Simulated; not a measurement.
# HNO2 (nitrous acid) at r2SCAN/def2-TZVP

What is the vertical singlet–triplet gap of HNO2 (nitrous acid) at r2SCAN/def2-TZVP? 

Program for the calculation: unnamed code.

55 further runs of the same task are left out: 55 set aside as unsound or not needed.

**What is known from experiment.**

Nitrous acid has planar trans and cis conformers, which need separate calculations. For the ideal gas at 0 K, a reference work gives formation enthalpies from the elements of $-17.37 \pm 0.32$ kcal/mol (trans) and $-16.85 \pm 0.32$ kcal/mol (cis) [1]. Another compilation gives $-78.66$ and $-76.57$ kJ/mol, respectively, for the gas [2]; these fit room temperature rather than 0 K, since the thermal shift makes the formation enthalpy more negative by roughly 6 kJ/mol. Both place trans lower, by $0.52$ kcal/mol [1] and $2.09$ kJ/mol [2]. Zero-point energy makes the 0 K formation enthalpies less negative than static reaction energies, by roughly 5 kcal/mol. The total dipole moment of the gas-phase cis conformer is compiled as $1.423$ D [4].

Infrared spectra were taken at 11 K in solid argon, on material sublimed from electron-irradiated ice and redeposited with the argon; both conformers were identified by comparison with literature band positions [3]. The trans lines include the O–H stretch at $3568.4$ cm$^{-1}$, the N=O stretch at $1688.1$ cm$^{-1}$ and, as the lower member of a close pair, the N–O–H bend at $1263.8$ cm$^{-1}$ [3]. For cis, the N=O stretch lies at $1632.8$ cm$^{-1}$ and the N–O stretch at $850.2$ cm$^{-1}$ [3]. These are anharmonic fundamentals of a molecule held in a matrix. A harmonic calculation should place the O–H stretch higher, by roughly 200 cm$^{-1}$, mostly through anharmonicity, with a smaller contribution from the lowering of this mode by argon.

Sources

[1] a printed reference work, on enthalpies of formation of small gas molecules
[2] a printed reference work, on thermochemical data and chemical exergy of inorganic compounds
[3] "VIZSLA -- Versatile Ice Zigzag Sublimation Setup for Laboratory Astrochemistry" (2021, arXiv:2107.00445)
[4] a printed reference work, on electric dipole moments of small molecules

This is context; the session makes no direct comparison.

**1. The system as given**

HNO2: 4 atoms, total charge 0, spin state singlet. As SMILES, `O=NO`. The shape is that of a PBE0-D4/def2-TZVP optimisation.

Bond lengths: O1–N2 1.162 Å, N2–O3 1.397 Å, O3–H4 0.967 Å. Angles: O1–N2–O3 111.2°, N2–O3–H4 102.9°.

**2. The energy at r2SCAN/def2-TZVP**

run.yaml

```yaml
crystal:
  periodic: [false, false, false]
  atoms:
    - {symbol: O, position_ang: [0.413650, 0.047230, 1.437260]}
    - {symbol: N, position_ang: [0.320150, -0.419400, 0.377370]}
    - {symbol: O, position_ang: [-0.362650, 0.434660, -0.492650]}
    - {symbol: H, position_ang: [-0.371140, -0.062490, -1.321980]}
basis:
  gaussian: {orbitals: def2-TZVP}
hamiltonian: {xc: r2scan}
accuracy: high
output: {orbitals: {seedname: orbitals}}
```

Launch:

```console
$ dft run run.yaml --threads 1 --pin off --max-ram 3480MiB --events-out events.jsonl --progress --plain --runs-dir runs
```

Standard output:

```text
Warning: RAYON_NUM_THREADS=1 ignored (pool sized by the plan → 1); use --threads N
Functional definition: r2SCAN
  name "r2SCAN"
  parameter k0 = 0.174
  parameter k1 = 0.065
  parameter a1 = 4.9479
  exchange = r2scan_x(k0 = k0, k1 = k1, a1 = a1)
  correlation = r2scan_c
1704 factors; integrals over basis functions are off by at most 3.2e-9 eV
mean field evaluation 1: about -5593.9862 eV, gradient 4.8e1 eV
mean field evaluation 2: about -5585.2928 eV, gradient 8.6e1 eV
mean field evaluation 4: about -5597.2360 eV, gradient 7.7e0 eV
mean field evaluation 8: about -5597.3416 eV, gradient 4.4e-1 eV
mean field evaluation 16: about -5597.3419 eV, gradient 8.4e-6 eV
mean field -5597.34187801 eV, -205.6985200023 hartree, gradient 3.4e-8 eV, S^2 0.000000; 0 other end points of the search recorded, 0 dependent functions left out
reference -5597.34187846 eV, -205.6985200189 hartree; 12, 12 occupied and 87, 87 virtual orbitals, 1704 factors
Total energy: -5597.34187846 eV, -205.6985200189 hartree
```

It took 6.9 s on 1 thread of Arm Neoverse V1, shared host; peak memory 0.24 GiB.

**3. The triplet, same level**

in.yaml

```yaml
crystal:
  periodic: [false, false, false]
  atoms:
    - symbol: O
      position_ang: [0.413650, 0.047230, 1.437260]
    - symbol: "N"
      position_ang: [0.320150, -0.419400, 0.377370]
    - symbol: O
      position_ang: [-0.362650, 0.434660, -0.492650]
    - symbol: H
      position_ang: [-0.371140, -0.062490, -1.321980]
basis:
  gaussian:
    orbitals: def2-TZVP
magnetization:
  spin_polarized: true
  initial_magnetization: 2
hamiltonian:
  xc: r2scan
accuracy: high
output: {orbitals: {seedname: orbitals}}
```

Launch:

```console
$ dft run in.yaml --threads 1 --pin off --max-ram 3480MiB --events-out events.jsonl --progress --plain --runs-dir runs
```

Standard output:

```text
Warning: RAYON_NUM_THREADS=1 ignored (pool sized by the plan → 1); use --threads N
Functional definition: r2SCAN
  name "r2SCAN"
  parameter k0 = 0.174
  parameter k1 = 0.065
  parameter a1 = 4.9479
  exchange = r2scan_x(k0 = k0, k1 = k1, a1 = a1)
  correlation = r2scan_c
1704 factors; integrals over basis functions are off by at most 3.2e-9 eV
mean field evaluation 1: about -5592.5192 eV, gradient 2.8e1 eV
mean field evaluation 2: about -5590.1102 eV, gradient 3.9e1 eV
mean field evaluation 4: about -5594.9203 eV, gradient 2.9e0 eV
mean field evaluation 8: about -5594.9494 eV, gradient 1.3e-1 eV
mean field evaluation 16: about -5594.9494 eV, gradient 3.5e-5 eV
mean field -5594.94944181 eV, -205.6105995934 hartree, gradient 5.6e-8 eV, S^2 2.009543; 0 other end points of the search recorded, 0 dependent functions left out
reference -5594.94944284 eV, -205.6105996314 hartree; 13, 11 occupied and 86, 88 virtual orbitals, 1704 factors
Total energy: -5594.94944284 eV, -205.6105996314 hartree
```

Run time: 9.9 s. Hardware: 1 thread of Arm Neoverse V1, shared host; peak memory 0.32 GiB.

**4. Outcome**

Level: r2SCAN/def2-TZVP.

```
                                        quantity          value
                           singlet: total energy  -205.69852 Eh
                            singlet: HOMO energy       -6.76 eV
                            singlet: LUMO energy       -3.17 eV
                          singlet: HOMO–LUMO gap        3.58 eV
                           triplet: total energy  -205.61060 Eh
     triplet: HOMO energy (highest over α and β)       -4.15 eV
                                   triplet: ⟨S²⟩          2.010
vertical energy of the triplet above the singlet       2.392 eV
```

At this shape the triplet lies 2.39 eV (231 kJ/mol) above the singlet.
